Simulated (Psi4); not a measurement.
# r2SCAN/cc-pVTZ (sweep point 4) run of SF2 (sulfur difluoride)

What is the vertical electron affinity of SF2 (sulfur difluoride) at r2SCAN/cc-pVTZ (sweep point 4)? 

The results are computed with Psi4 1.11.

4 further runs of the same task are left out: 4 set aside as unsound or not needed.

**What is known from experiment.**

Sulfur difluoride (SF$_2$), free molecule

Sulfur difluoride is a bent triatomic molecule with a singlet ground state, $\tilde{X}\,^1A_1$ [5]. The data below refer to the gas, except for one set of vibrational frequencies measured in a matrix.

Microwave spectroscopy gives an S–F bond length of $1.5921$ Å and an F–S–F angle of $98.20^\circ$, as compiled in a reference work [2]. A second compilation lists $158.8$ pm and $98^\circ$ [1]. The two lengths differ by about $0.4$ pm, while the angles agree to the nearest degree.

The electric dipole moment is tabulated as $3.50 \times 10^{-30}$ C m [3] and as $1.05$ D [4], which are the same value to the precision quoted.

For the vibrational fundamentals of the ground state, a compilation of gas-phase spectroscopy gives $840$ cm$^{-1}$ for the symmetric stretch $\nu_1$, $357$ cm$^{-1}$ for the bend $\nu_2$ and $809$ cm$^{-1}$ for the antisymmetric stretch $\nu_3$ [7]. Later high-resolution work on the gas places $\nu_3$ a few wavenumbers higher. Compiled values for the matrix-isolated molecule are $825.4$, $357.5$ and $799.2$ cm$^{-1}$ in the same order [6]. The matrix values of the two stretches are thus lower by about $15$ and $10$ cm$^{-1}$, whereas the bend is almost unchanged. Anharmonicity puts the observed stretching fundamentals below the corresponding harmonic frequencies, by roughly $10$ cm$^{-1}$.

Three $5p$ Rydberg states have been observed by mass-selective (3+1) resonance-enhanced multiphoton ionization of $^{32}$SF$_2$, made by a pulsed discharge through SF$_6$ and argon in a molecular beam [5]. Their 0–0 band origins, given as three-photon energies above the vibrationless level of the ground state, are $71837$ cm$^{-1}$ for $\tilde{K}(5p_1)$, $72134$ cm$^{-1}$ for $\tilde{L}(5p_2)$ and $72336$ cm$^{-1}$ for $\tilde{M}(5p_3)$ [5]. These are energies between vibrational levels, and neither vertical excitation energies nor maxima of one-photon absorption. The symmetric S–F stretch, read from the band intervals of each progression, is $915$ cm$^{-1}$ in $\tilde{K}$, $912$ cm$^{-1}$ in $\tilde{L}$ and $926$ cm$^{-1}$ in $\tilde{M}$ [5]. These three frequencies describe the excited states and are to be compared with calculations on those states, not on the ground state.

Sources

[1] a printed reference work, on bonding and geometry of period 3 fluorides
[2] a printed reference work, on gas-phase molecular structures of inorganic molecules
[3] a printed reference work, on dipole and quadrupole moments of gas molecules
[4] a printed reference work, on electric dipole moments of small molecules
[5] "Observation of the 5p Rydberg states of sulfur difluoride radical by resonance-enhanced multiphoton ionization spectroscopy" (2008, arXiv:0808.1200)
[6] a printed reference work, on vibrational frequencies of triatomic metal halide molecules
[7] a printed reference work, on vibrational frequencies of triatomic metal halides

This is context; the session makes no direct comparison.

## Step 1: The system as given

The species is SF2 (3 atoms), meant as a singlet with charge 0. SMILES: `FSF`. The shape is that of a GFN2-xTB optimisation.

Bond lengths: F1–S2 1.632 Å, S2–F3 1.632 Å. Angles: F1–S2–F3 97.2°.

## Step 2: The energy at r2SCAN/cc-pVTZ (sweep point 4)

calc.dat

```
memory 1.6 GB

molecule {
  F      0.454740     1.131520     0.375070
  S     -0.626960     0.131720    -0.328340
  F      0.172220    -1.263230    -0.046730
  symmetry c1
}

set globals {
  basis                cc-pVTZ
  puream               true
  scf_type             pk
  dft_radial_points    50
  dft_spherical_points 194
}

energy("r2scan")
```

Launch:

```console
$ psi4 -i calc.dat -o calc.out -n 1
```

calc.out (excerpt; [...] marks lines left out):

```text
[...]
  Running in c1 symmetry.
[...]
  Nuclear repulsion =  110.880898127985276
[...]
  Multiplicity = 1
[...]
  Nalpha       = 17
  Nbeta        = 17
[...]
    Number of basis functions: 94
[...]
   @RKS iter   1:  -597.75858888477171   -1.89718e-01   4.55972e-03 DIIS/ADIIS
[...]
   @RKS iter   8:  -597.80679023917230   -4.54626e-08   8.55022e-07 DIIS
[...]
    Orbital Energies [Eh]
    ---------------------
    Doubly Occupied:
       1A    -88.696535     2A    -24.532579     3A    -24.532534
       4A     -7.982074     5A     -5.933811     6A     -5.929553
       7A     -5.913792     8A     -1.213654     9A     -1.178009
      10A     -0.701759    11A     -0.526190    12A     -0.479498
      13A     -0.456771    14A     -0.410616    15A     -0.401177
      16A     -0.400003    17A     -0.226401
[...]
  @RKS Final Energy:  -597.80679023917230
   => Energetics <=
    Nuclear Repulsion Energy =            110.8808981279852759
    One-Electron Energy =               -1048.6725262912634662
    Two-Electron Energy =                 386.4462764390882512
    DFT Exchange-Correlation Energy =     -46.4614385149822908
    Empirical Dispersion Energy =           0.0000000000000000
    VV10 Nonlocal Energy =                  0.0000000000000000
    Total Energy =                       -597.8067902391723010
[...]
 Multipole Moments:
 ------------------------------------------------------------------------------------
     Multipole            Electronic (a.u.)      Nuclear  (a.u.)        Total (a.u.)
 ------------------------------------------------------------------------------------
 L = 1.  Multiply by 2.5417464519 to convert [e a0] to [Debye]
 Dipole X            :          0.4680949           -0.9302913           -0.4621964
 Dipole Y            :         -0.0878064            0.1739936            0.0861872
 Dipole Z            :          0.0000000           -0.0000000            0.0000000
 Magnitude           :                                                    0.4701636
[...]
```

It took 4.2 s on 1 thread of AMD EPYC 9R45 (Zen 5), shared host; peak memory 0.72 GiB.

## Step 3: The doublet anion

job.in

```
memory 1600 MB

molecule system {
  -1 2
  F      0.454740     1.131520     0.375070
  S     -0.626960     0.131720    -0.328340
  F      0.172220    -1.263230    -0.046730
  symmetry c1
}

set basis cc-pVTZ
set reference uks
set puream true
set scf_type pk
set dft_radial_points 50
set dft_spherical_points 194
set maxiter 150

e = energy('r2scan')
```

Launch:

```console
$ psi4 -n 1 job.in job.out
```

job.out (excerpt; [...] marks lines left out):

```text
[...]
  Running in c1 symmetry.
[...]
  Nuclear repulsion =  110.880898127985276
[...]
  Multiplicity = 2
[...]
  Nalpha       = 18
  Nbeta        = 17
[...]
    Number of basis functions: 94
[...]
   @UKS iter   1:  -597.66972510198639   -1.00854e-01   6.12580e-03 ADIIS/DIIS
[...]
   @UKS iter   9:  -597.78521896945347   -7.56962e-08   8.15626e-07 DIIS
[...]
   @S^2 Observed:                7.545977941E-01
[...]
    Orbital Energies [Eh]
    ---------------------
    Alpha Occupied:
       1A    -88.352759     2A    -24.227467     3A    -24.227383
       4A     -7.640962     5A     -5.589920     6A     -5.589664
       7A     -5.575515     8A     -0.924105     9A     -0.890395
      10A     -0.408415    11A     -0.243447    12A     -0.194328
      13A     -0.174970    14A     -0.130695    15A     -0.120650
      16A     -0.111821    17A      0.063388    18A      0.154129
    Alpha Virtual:
      19A      0.214693    20A      0.505296    21A      0.508132
      22A      0.513969    23A      0.535666    24A      0.619144
      25A      0.632821    26A      0.663313    27A      0.680931
[...]
  @UKS Final Energy:  -597.78521896945347
   => Energetics <=
    Nuclear Repulsion Energy =            110.8808981279852759
    One-Electron Energy =               -1059.0505257013280698
    Two-Electron Energy =                 397.2118157862382191
    DFT Exchange-Correlation Energy =     -46.8274071823487859
    Empirical Dispersion Energy =           0.0000000000000000
    VV10 Nonlocal Energy =                  0.0000000000000000
    Total Energy =                       -597.7852189694534673
[...]
 Multipole Moments:
 ------------------------------------------------------------------------------------
     Multipole            Electronic (a.u.)      Nuclear  (a.u.)        Total (a.u.)
 ------------------------------------------------------------------------------------
 L = 1.  Multiply by 2.5417464519 to convert [e a0] to [Debye]
 Dipole X            :          1.3559445           -0.9302913            0.4256532
 Dipole Y            :         -0.2539642            0.1739936           -0.0799706
 Dipole Z            :          0.0000000           -0.0000000            0.0000000
 Magnitude           :                                                    0.4331004
[...]
```

Run time: 5.4 s. Hardware: 1 thread of AMD EPYC 9R45 (Zen 5), shared host; peak memory 0.72 GiB.

## Step 4: Outcome

At r2SCAN/cc-pVTZ (sweep point 4):

| quantity | value |
| --- | --- |
| singlet SF2: total energy | -597.80679 Eh |
| singlet SF2: dipole moment | 1.20 D |
| singlet SF2: HOMO energy | -6.16 eV |
| singlet SF2: LUMO energy | -2.92 eV |
| singlet SF2: HOMO–LUMO gap | 3.24 eV |
| doublet anion: total energy | -597.78522 Eh |
| doublet anion: HOMO energy (highest over α and β) | 4.19 eV |
| doublet anion: LUMO energy (lowest over α and β) | 5.84 eV |
| doublet anion: ⟨S²⟩ | 0.755 |
| vertical electron affinity (to the doublet anion) | -0.587 eV |

What this shows: The anion lies 0.59 eV (56.6 kJ/mol) above the neutral: the electron isn't bound at this level, and such a value depends on the basis. Without diffuse functions anions come out too high. The HOMO (doublet anion) lies at positive energy, 4.19 eV, as semi-local functionals often give for anions; only total energies tell whether the electron is bound.
